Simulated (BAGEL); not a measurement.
**BH (SMILES [BH]): NEVPT2(4,5)/6-31G(d) (density fitting with cc-pvqz-jkfit, spherical functions)**

Aim: the vertical electron affinity of BH at NEVPT2(4,5)/6-31G* (density fitting with cc-pvqz-jkfit, spherical functions), from 2 runs. 

The calculation is run with BAGEL 1.2.2.

2 further runs of the same task are left out: 2 set aside as unsound or not needed.

**Experimental background.**

The sharpest test is rotational. For ¹¹BH in its ground state, X¹Σ⁺ (v=0), the J=1–0 transition lies at 708309.211 MHz with hyperfine structure removed, uncertain by 9 kHz [5]. It was measured by millimetre-wave spectroscopy with fluorescence detection, in a supersonic beam made by photodissociating diborane in argon [5]. The frequency is close to 2B₀, not B₀ itself.

The same work gives ground-state ¹¹B constants: a quadrupole coupling eq₀Q of −6.43 ± 0.05 MHz and a nuclear spin-rotation constant of 0.410 ± 0.005 MHz [5]. Both test a calculation to about 1%.

Constants for the excited A¹Π (v=0) state come from fitting six components to the optical R(0) line [5] and are much coarser. The ¹¹B quadrupole couplings are eq₀Q = 30 ± 6 MHz and eq₂Q = −27 ± 6 MHz [5], good only for a rough comparison, and the sign and size of eq₂Q depend on the convention used to define it. The nuclear spin–electron orbital constants are 108 ± 11 MHz for ¹¹B and 36 ± 5 MHz for ¹H [5].

Reference works give a bond length of 1.232 Å [4] or 1.233 Å [6], and a harmonic frequency ωₑ of 2366.9 cm⁻¹ [4]. The latter compares directly with a computed harmonic frequency, not with an observed fundamental.

The compiled thermochemistry is looser. The standard enthalpy of formation of the gas is given as 443 ± 8 kJ/mol [1]; an older figure is 449.61 kJ/mol at 298 K [2, 3], with 446.4 kJ/mol at 0 K [3]. The older 298 K figure falls within the uncertainty of the first, so these values cannot separate methods that differ by a few kJ/mol.

The compiled bond enthalpy at 298 K is 79 ± 1 kcal/mol [7], and the atomization energy is 79.1 kcal/mol [8]. Both are old and appear low, since later work gives about 82 kcal/mol.

Zero-point motion, absent from a static calculation, lowers the dissociation energy by roughly 3 kcal/mol and the rotational frequency by roughly 2%.

Sources

[1] a printed reference work, on thermochemical and electrochemical data tables
[2] a printed reference work, on thermochemical data of aluminium and boron compounds
[3] a printed reference work, on gas-phase heats of formation of small molecules
[4] a printed reference work, on ab initio calculations of small molecule properties
[5] "Vibrational branching ratios and hyperfine structure of $^{11}$BH and its suitability for laser cooling" (2014, arXiv:1404.6174)
[6] a printed reference work, on bond force constants and lengths of diatomic molecules
[7] a printed reference work, on ionic radii and diatomic bond strengths tables
[8] a printed reference work, on bond energies and atomization of binary compounds

This is context; the session makes no direct comparison.

## (1) The system as given

The species is BH (2 atoms), meant as a singlet with charge 0. As SMILES, `[BH]`. The bond length is the measured one.

Bond lengths: B1–H2 1.232 Å.

## (2) The energy at NEVPT2(4,5)/6-31G(d) (density fitting with cc-pvqz-jkfit, spherical functions)

File nevpt2.json:

```json
{ "bagel": [

{
  "title": "molecule",
  "basis": "6-31gs.json",
  "df_basis": "cc-pvqz-jkfit",
  "angstrom": "true",
  "geometry": [
    { "atom": "B", "xyz": [    0.000000,    0.000000,    0.000000 ] },
    { "atom": "H", "xyz": [    0.000000,    0.000000,    1.232400 ] }
  ]
},
{
  "title": "hf"
},
{
  "title": "nevpt2",
  "nstate": 1,
  "nact": 5,
  "nclosed": 1,
  "maxiter": 200,
  "natocc": "true",
  "ncore": 1
}

]}
```

The basis set 6-31G* is read from a file made from the Basis Set Exchange's data (not shown).

The run is started by

```
$ BAGEL_NUM_THREADS=1 BAGEL nevpt2.json > nevpt2.out
```

The program printed:

```text
* using 1 threads per process

  ===============================================================
  ===============================================================

  *** Geometry ***

  { "atom" : "B", "xyz" : [      0.000000,      0.000000,      0.000000 ] },
  { "atom" : "H", "xyz" : [      0.000000,      0.000000,      2.328898 ] },

  Number of auxiliary basis functions:      157

  Since a DF basis is specified, we compute 2- and 3-index integrals:
    o Being stored without compression. Storage requirement is 0.000 GB

  Number of basis functions:       16
  Number of electrons      :        6

    * METHOD: MOLECULE                             0.01

  *** RHF ***

  === Nuclear Repulsion ===
     2.1469377259

      * DIIS with orbital gradients will be used.

  === RHF iteration (6-31gs.json) ===
      0        -25.10676733          0.01238628           0.00
      1        -25.11664102          0.00382548           0.00
      2        -25.11795538          0.00037154           0.00
[... 4 lines of this table left out ...]
      7        -25.11797796          0.00000000           0.00
    * SCF iteration converged.

    * Permanent dipole moment:
           (   -0.000000,    -0.000000,    -0.578148) a.u.

    * METHOD: HF                                   0.02

    * freezing 1 orbital
  ---------------------------
      CASSCF calculation
  ---------------------------

    * nstate   :      1
    * nclosed  :      1
    * nact     :      5
    * nvirt    :     10
  === CASSCF iteration (6-31gs.json) ===

    * Using the second-order algorithm

      0  0       -25.14529704     8.45e-03      0.00

      1  0       -25.16981523     3.15e-03      0.01
[... 21 lines of this table left out ...]
     12  0       -25.17168040     3.12e-09      0.01

    * Second-order optimization converged. *

     guess   0:   closed 11...                open .....

  === FCI iteration ===

      0  0       -25.11721691     2.15e-02      0.00
      1  0       -25.16786522     6.97e-03      0.00
      2  0       -25.17158251     1.19e-03      0.00
[... 7 lines of this table left out ...]
     10  0 *     -25.17168040     6.19e-12      0.00

     * ci vector, state   0, <S^2> = 0.0000
       22...     0.9582800158
       2.2..    -0.1897146582
       2..2.    -0.1897146582
       .2..2    -0.0873168920

  === DF-NEVPT2 calculation ===

    * 3-index integral transformation done
    * assembly done

      NEVPT2 correlation energy:   -0.0174956675      0.00

          (+0)      0.0000000000
          (+0)'     0.0000000000
          (+1)      0.0000000000
          (+1)'     0.0000000000
          (+2)      0.0000000000
          (-1)      0.0000000000
          (-1)'    -0.0084267690
          (-2)     -0.0090688985

      NEVPT2 total energy:        -25.1891760634

    * METHOD: NEVPT2                               0.13

  ===============================================================
```

It took 0.28 s on 1 thread of Arm Neoverse V1, shared host.

## (3) The doublet anion, same level

File job.json:

```json
{ "bagel" : [

{
  "title" : "molecule",
  "basis" : "6-31gs.json",
  "df_basis" : "cc-pvqz-jkfit",
  "angstrom" : true,
  "geometry" : [
    { "atom" : "B", "xyz" : [    0.000000,    0.000000,    0.000000 ] },
    { "atom" : "H", "xyz" : [    0.000000,    0.000000,    1.232400 ] }
  ]
},
{
  "title" : "hf"
},
{
  "title" : "casscf",
  "nstate" : 1,
  "nact" : 5,
  "nclosed" : 1,
  "charge" : -1,
  "nspin" : 1,
  "maxiter" : 200,
  "natocc" : true
},
{
  "title" : "nevpt2",
  "nstate" : 1,
  "nact" : 5,
  "nclosed" : 1,
  "charge" : -1,
  "nspin" : 1,
  "maxiter" : 200,
  "natocc" : true,
  "ncore" : 1
}

]}
```

The basis set 6-31G* is read from a file made from the Basis Set Exchange's data (not shown).

The run is started by

```
$ BAGEL_NUM_THREADS=1 BAGEL job.json > job.out
```

The program printed:

```text
* using 1 threads per process

  ===============================================================
  ===============================================================

  *** Geometry ***

  { "atom" : "B", "xyz" : [      0.000000,      0.000000,      0.000000 ] },
  { "atom" : "H", "xyz" : [      0.000000,      0.000000,      2.328898 ] },

  Number of auxiliary basis functions:      157

  Since a DF basis is specified, we compute 2- and 3-index integrals:
    o Being stored without compression. Storage requirement is 0.000 GB

  Number of basis functions:       16
  Number of electrons      :        6

    * METHOD: MOLECULE                             0.01

  *** RHF ***

  === Nuclear Repulsion ===
     2.1469377259

      * DIIS with orbital gradients will be used.

  === RHF iteration (6-31gs.json) ===
      0        -25.10676733          0.01238628           0.00
      1        -25.11664102          0.00382548           0.00
      2        -25.11795538          0.00037154           0.00
[... 4 lines of this table left out ...]
      7        -25.11797796          0.00000000           0.00
    * SCF iteration converged.

    * Permanent dipole moment:
           (   -0.000000,    -0.000000,    -0.578148) a.u.

    * METHOD: HF                                   0.02

  ---------------------------
      CASSCF calculation
  ---------------------------

    * nstate   :      1
    * nclosed  :      1
    * nact     :      5
    * nvirt    :     10
  === CASSCF iteration (6-31gs.json) ===

    * Using the second-order algorithm

      0  0       -25.06086411     4.20e-02      0.00

      1  0       -25.08747586     3.33e-03      0.01
[... 33 lines of this table left out ...]
     18  0       -25.08955307     4.72e-09      0.01

    * Second-order optimization converged. *

     guess   0:   closed 11...                open ..1..

  === FCI iteration ===

      0  0       -25.05608756     1.74e-02      0.00
      1  0       -25.08756328     4.73e-03      0.00
      2  0       -25.08946612     9.50e-04      0.00
[... 8 lines of this table left out ...]
     11  0 *     -25.08955307     1.48e-11      0.00

     * ci vector, state   0, <S^2> = 0.7500
       22a..    -0.9738540960
       2.a2.    -0.2010892257
       .2a.2    -0.0802326530

    * METHOD: CASSCF                               0.13

    * freezing 1 orbital

  === DF-NEVPT2 calculation ===

    * 3-index integral transformation done
    * assembly done

      NEVPT2 correlation energy:   -0.0354839667      0.00

          (+0)      0.0000000000
          (+0)'     0.0000000000
          (+1)      0.0000000000
          (+1)'     0.0000000000
          (+2)      0.0000000000
          (-1)      0.0000000000
          (-1)'    -0.0171173205
          (-2)     -0.0183666462

      NEVPT2 total energy:        -25.1250370342

    * METHOD: NEVPT2                               0.04

  ===============================================================
```

It took 0.32 s on 1 thread of Arm Neoverse V1, shared host.

## (4) Outcome

Level: NEVPT2(4,5)/6-31G* (density fitting with cc-pvqz-jkfit, spherical functions), 1 core orbital frozen.

| quantity | value |
| --- | --- |
| singlet BH: total energy | -25.18918 Eh |
| doublet anion: total energy | -25.12504 Eh |
| vertical electron affinity (to the doublet anion) | -1.745 eV |

What this shows: The anion lies 1.75 eV (40 kcal/mol) above the neutral: the electron isn't bound at this level, and such a value depends on the basis. Without diffuse functions anions come out too high.
